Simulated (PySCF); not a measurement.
# CH3N (methanimine): a first try and a second

Wanted: the energy of CH3N (methanimine), CISD/ANO-RCC-VDZ (sfX2C).

Program for the calculation: PySCF 2.14.0.

**What is known from experiment.**

The vibrational fundamentals are the best established values. They were measured by infrared absorption at $3.2\ \mathrm{K}$ on molecules isolated in solid para-hydrogen [2]. The matrix was deposited from methylamine, $\mathrm{Cl_2}$ and para-hydrogen, then photolysed to release Cl atoms and irradiated in the infrared [2]. Nine lines were assigned to methanimine, whose spectrum in this host was already known [2]; they match the nine modes of the molecule.

The N–H stretch lies at $3260.2\ \mathrm{cm^{-1}}$ and the two C–H stretches at $3022.4$ and $2912.1\ \mathrm{cm^{-1}}$ [2]. The C=N stretch is at $1637.4\ \mathrm{cm^{-1}}$, the $\mathrm{CH_2}$ scissor at $1450.2\ \mathrm{cm^{-1}}$ and the H–N–C bend at $1343.3\ \mathrm{cm^{-1}}$ [2]. The three lowest fundamentals are at $1125.1$, $1060.3$ and $1056.9\ \mathrm{cm^{-1}}$ [2]. The last two are an in-plane and an out-of-plane mode, so they are better matched by symmetry than by order.

Para-hydrogen perturbs the molecule little, and the gas-phase band origins lie within about $3\ \mathrm{cm^{-1}}$ of these lines. Anharmonicity matters far more: harmonic wavenumbers lie above the fundamentals, by roughly $100$ to $200\ \mathrm{cm^{-1}}$ for the N–H and C–H stretches and by some tens or less for the other modes.

The geometry comes from reference works and is not a fine test of a calculation. The C=N bond length is $1.273\ \mathrm{Å}$ and the N–H length $1.023\ \mathrm{Å}$ [4]; the H–N–C angle is $110.5^\circ$ [3].

The compiled first ionisation energy is $9.9\ \mathrm{eV}$ [1]. This is close to the known adiabatic threshold; the vertical energy is higher by about half an electronvolt.

The separate C–H lengths are doubtful. An older structure gives $1.081\ \mathrm{Å}$ for the bond anti to N–H and $1.103\ \mathrm{Å}$ for the syn bond [4]. The syn bond is indeed the longer, but the difference of $0.022\ \mathrm{Å}$ is several times too large. Their mean, $1.092\ \mathrm{Å}$, is the safer figure for comparison.

Sources

[1] a printed reference work, on gas-phase proton affinities and ionisation energies
[2] "A chemical link between methylamine and methylene imine and implications for interstellar glycine formation" (2022, doi:10.1038/s42004-022-00677-5)
[3] a printed reference work, on equilibrium geometries of small hydride molecules
[4] a printed reference work, on calculated and experimental geometries of small molecules

The runs below aren't set against these values.

## (1) The molecule

CH3N has 5 atoms, charge 0, and is taken as a singlet. As SMILES, `C=N`. The shape is that of a PBE0-D4/def2-TZVP optimisation.

Bond lengths: C1–N2 1.261 Å, C1–H3 1.096 Å, C1–H4 1.092 Å, N2–H5 1.021 Å. Angles: C1–N2–H5 111.0°, N2–C1–H3 124.9°, N2–C1–H4 118.8°, H3–C1–H4 116.3°.

## (2) The input as first written

File calc.py:

```python
from pyscf import gto, ci

mol = gto.M(
    atom='''
C     -0.037200    -0.386500     0.038000
N      0.623200     0.654300    -0.225900
H     -1.090200    -0.400600     0.342700
H      0.457500    -1.356900    -0.036200
H      0.046700     1.489800    -0.118600
''',
    verbose=4,
    charge=0,
    max_memory=1860,
    basis='ano-rcc-vdz',
)

mf = mol.RHF()
mf = mf.x2c()
mf.init_guess = '1e'
mf.max_cycle = 90
mf.diis = False
mf.kernel()

cisd = ci.CISD(mf)
cisd.kernel()
e_tot = cisd.e_tot
print('E = %.10f Eh' % e_tot)
mf.analyze()
```

Launch:

```
OMP_NUM_THREADS=1 python calc.py
```

Log:

```text
PySCF version 2.14.0

[... 80 lines left out ...]
SCF not converged.
SCF energy = -79.9451428506643
[... 11 lines left out ...]
RCISD not converged
[... 4 lines left out ...]
Nuclear Repulsion Energy =              33.051917200966273
[... 3 lines left out ...]
DFT Exchange-Correlation Energy =      -14.808935755107001
[... 5 lines left out ...]
MO #4   energy= -1.81122961465945  occ= 2
[... 3 lines left out ...]
MO #8   energy= -0.504040736267559 occ= 2
[... 3 lines left out ...]
MO #12  energy= 0.155738655786143  occ= 0
[... 3 lines left out ...]
MO #16  energy= 0.686288092326195  occ= 0
[... 3 lines left out ...]
MO #20  energy= 1.63346260825486   occ= 0
[... 3 lines left out ...]
MO #24  energy= 2.30217319879307   occ= 0
[... 32 lines left out ...]
Dipole moment(X, Y, Z, Debye): -24.52899, -45.90983, 10.31376
```

It took 1.8 s on 1 thread of Arm Neoverse V1, shared host; peak memory 0.13 GiB.

## (3) Reading the log

The run stopped without converging.

The log says `RCISD not converged`. What is wrong: the convergence aids are set badly. The sound input differs in these keys, not all of which need be the cause: solver DIIS in place of none; starting guess minao in place of 1e; SCF iteration cap at its default in place of 90.

## (4) Second attempt

File run.py:

```python
from pyscf import gto, ci

mol = gto.Mole()
mol.atom = '''
C   -0.037200  -0.386500   0.038000
N    0.623200   0.654300  -0.225900
H   -1.090200  -0.400600   0.342700
H    0.457500  -1.356900  -0.036200
H    0.046700   1.489800  -0.118600
'''
mol.charge = 0
mol.max_memory = 1860
mol.basis = 'ano-rcc-vdz'
mol.verbose = 4
mol.build()

hf = mol.RHF()
hf = hf.sfx2c1e()
hf.kernel()

cisd = ci.CISD(hf)
cisd.kernel()
etot = cisd.e_tot
print(f'total energy: {etot:.8f} hartree')
hf.analyze()
```

Launch:

```
OMP_NUM_THREADS=1 python run.py
```

Log:

```text
PySCF version 2.14.0

[... 72 lines left out ...]
Init t2, MP2 energy = -0.207483004337524
[... 5 lines left out ...]
Nuclear Repulsion Energy =              33.051917200966273
[... 3 lines left out ...]
DFT Exchange-Correlation Energy =      -12.772343208990975
[... 5 lines left out ...]
MO #4   energy= -0.852218294528764 occ= 2
[... 3 lines left out ...]
MO #8   energy= -0.4281824872047   occ= 2
[... 3 lines left out ...]
MO #12  energy= 0.20305802400689   occ= 0
[... 3 lines left out ...]
MO #16  energy= 0.700770349079947  occ= 0
[... 3 lines left out ...]
MO #20  energy= 0.973211395179941  occ= 0
[... 3 lines left out ...]
MO #24  energy= 1.78005656626234   occ= 0
[... 32 lines left out ...]
Dipole moment(X, Y, Z, Debye): -2.41045, -0.49413,  0.73005
```

Run time: 1.4 s. Hardware: 1 thread of Arm Neoverse V1, shared host; peak memory 0.13 GiB.

## (5) Outcome

At CISD/ANO-RCC-VDZ (sfX2C):

| quantity | value |
| --- | --- |
| total energy | -94.25298 Eh |
| dipole moment (Hartree–Fock density) | 2.57 D |
| HOMO energy (Hartree–Fock orbitals) | -11.65 eV |
| LUMO energy (Hartree–Fock orbitals) | 2.49 eV |
| HOMO–LUMO gap (Hartree–Fock orbitals) | 14.14 eV |
| correlation energy | -208.7 mEh |
